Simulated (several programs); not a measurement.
**Many methods on one cell: GaSb (F-43m)**

Measured values to be reproduced:
- band gap: 0.725 eV (direct gap at Gamma; 300 K; a printed reference work on lattice constants, bandgaps and elastic constants of semiconductors)
- volume: 28.32 Å³ an atom (from the lattice constants; cubic lattice constant; 300 K; a printed reference work on crystal structure and properties of common semiconductors)

A 2-atom cell of GaSb started from a crystallographic database, relaxed with r2SCAN in the unnamed code, was computed with several methods. The symmetry is F-43m (No. 216, cubic); a = 6.132 Å in the conventional setting, 28.82 Å³ an atom. Around Ga lie 4 Sb at 2.66 Å; around Sb lie 4 Ga at 2.66 Å. (Simulation; spin polarisation is off.)

```yaml
crystal:
  lattice:
    - [0.00000, 3.06588, 3.06588]
    - [3.06588, 0.00000, 3.06588]
    - [3.06588, 3.06588, 0.00000]
  atoms:
    - { symbol: Ga, position: [0.00000, 0.00000, 0.00000] }
    - { symbol: Sb, position: [0.25000, 0.25000, 0.25000] }
```

Gaps and times are for a single point on this cell; volume and bulk modulus come from each method's own relaxation or energy curve at fixed shape. Times are rough, from shared hosts (Arm Neoverse V2). PM6 (MOPAC), PM7 (MOPAC), GFN1-xTB (tblite), GFN2-xTB (tblite) treat a cluster of cells at its zone centre, which samples few k points: where these miss a band edge, the gap comes out too large for that reason alone. Gaps from k meshes are read at a limited set of points (mesh, symmetry points, PBE's band edges), so each method's own least gap may be somewhat smaller. xTB and the PM methods were fitted mostly to molecules, and can miss a solid's gap by electronvolts. Minimal bases can be far off for gaps. Times of the plane-wave ladder aren't listed, since it ran on unlike processors and cards. d marks a direct gap, i an indirect one (no mark: not told apart), a dash a value that wasn't computed or didn't pass its checks.

```json
{"method": "PBEsol", "kind": "semilocal", "gap (eV)": "–", "own volume (Å³/atom)": "28.58", "bulk modulus (GPa)": "–", "atoms computed": "2", "processor time": "–"}
{"method": "light PBE (260 eV and a coarse mesh)", "kind": "light plane-wave", "gap (eV)": "0", "own volume (Å³/atom)": "–", "bulk modulus (GPa)": "–", "atoms computed": "2", "processor time": "0.92 s"}
{"method": "PBE/single zeta (GPAW)", "kind": "small basis", "gap (eV)": "0", "own volume (Å³/atom)": "–", "bulk modulus (GPa)": "–", "atoms computed": "2", "processor time": "–"}
{"method": "PBE", "kind": "semilocal", "gap (eV)": "0", "own volume (Å³/atom)": "30.08", "bulk modulus (GPa)": "44", "atoms computed": "2", "processor time": "–"}
{"method": "GFN1-xTB (tblite)", "kind": "tight binding", "gap (eV)": "0", "own volume (Å³/atom)": "29.48", "bulk modulus (GPa)": "59", "atoms computed": "cluster", "processor time": "–"}
{"method": "GFN2-xTB (tblite)", "kind": "tight binding", "gap (eV)": "0.75", "own volume (Å³/atom)": "–", "bulk modulus (GPa)": "–", "atoms computed": "cluster", "processor time": "–"}
{"method": "PBE/SZV (CP2K)", "kind": "small basis", "gap (eV)": "0.32 d", "own volume (Å³/atom)": "30.24", "bulk modulus (GPa)": "49", "atoms computed": "2", "processor time": "–"}
{"method": "LDA", "kind": "semilocal", "gap (eV)": "0", "own volume (Å³/atom)": "27.69", "bulk modulus (GPa)": "–", "atoms computed": "2", "processor time": "–"}
{"method": "PM6 (MOPAC)", "kind": "semi-empirical", "gap (eV)": "6.54", "own volume (Å³/atom)": "–", "bulk modulus (GPa)": "–", "atoms computed": "cluster", "processor time": "–"}
{"method": "r2SCAN", "kind": "semilocal", "gap (eV)": "0.41 d", "own volume (Å³/atom)": "28.82", "bulk modulus (GPa)": "53", "atoms computed": "2", "processor time": "–"}
{"method": "PM7 (MOPAC)", "kind": "semi-empirical", "gap (eV)": "4.79", "own volume (Å³/atom)": "–", "bulk modulus (GPa)": "–", "atoms computed": "cluster", "processor time": "–"}
{"method": "PBE/DZVP (CP2K)", "kind": "small basis", "gap (eV)": "0.02 d", "own volume (Å³/atom)": "–", "bulk modulus (GPa)": "–", "atoms computed": "2", "processor time": "–"}
{"method": "PBE+SOC", "kind": "semilocal", "gap (eV)": "0", "own volume (Å³/atom)": "–", "bulk modulus (GPa)": "–", "atoms computed": "2", "processor time": "–"}
{"method": "PBE0", "kind": "hybrid", "gap (eV)": "1.33 d", "own volume (Å³/atom)": "–", "bulk modulus (GPa)": "–", "atoms computed": "2", "processor time": "–"}
{"method": "HSE06", "kind": "hybrid", "gap (eV)": "0.77 d", "own volume (Å³/atom)": "29.04", "bulk modulus (GPa)": "–", "atoms computed": "2", "processor time": "–"}
{"method": "HSE06+SOC", "kind": "hybrid", "gap (eV)": "0.59 d", "own volume (Å³/atom)": "–", "bulk modulus (GPa)": "–", "atoms computed": "2", "processor time": "–"}
```

Against HSE06 (0.77 eV) and with closed or daggered gaps left aside, the nearest gap at the points sampled is that of GFN2-xTB (tblite) (-0.02 eV) and the farthest that of PM6 (MOPAC) (+5.77 eV). HSE06 is only a yardstick of convenience, and nearness to it can be luck.

Volumes against r2SCAN's: PBEsol -0.8 %, PBE +4.4 %, GFN1-xTB (tblite) +2.3 %, PBE/SZV (CP2K) +4.9 %, LDA -3.9 %, HSE06 +0.8 %.

With PBE the bands overlap or touch, or nearly. Semilocal functionals can close a real gap, so this doesn't show a metal; small gaps of other methods may in turn close between the points read or with spin-orbit coupling, and the solid may be a semimetal.

Comparison with experiment:
- Band gap, measured 0.725 eV: light PBE (260 eV and a coarse mesh) -0.72 eV, PBE/single zeta (GPAW) -0.72 eV, PBE -0.72 eV, GFN1-xTB (tblite) -0.72 eV, GFN2-xTB (tblite) +0.02 eV, PBE/SZV (CP2K) -0.41 eV, LDA -0.72 eV, PM6 (MOPAC) +5.81 eV, r2SCAN -0.31 eV, PM7 (MOPAC) +4.06 eV, PBE/DZVP (CP2K) -0.70 eV, PBE+SOC -0.72 eV, PBE0 +0.61 eV, HSE06 +0.05 eV, HSE06+SOC -0.14 eV.
- Volume, measured 28.32 Å³ an atom: PBEsol +0.9 %, PBE +6.2 %, GFN1-xTB (tblite) +4.1 %, PBE/SZV (CP2K) +6.8 %, LDA -2.2 %, r2SCAN +1.8 %, HSE06 +2.5 %.
The calculations are for a static lattice; samples hold vibrations, temperature and, in optical gaps, excitons. A measured value is shown where most reports agree with it, and only for the quantities listed.

Only the rows marked +SOC include spin-orbit coupling.
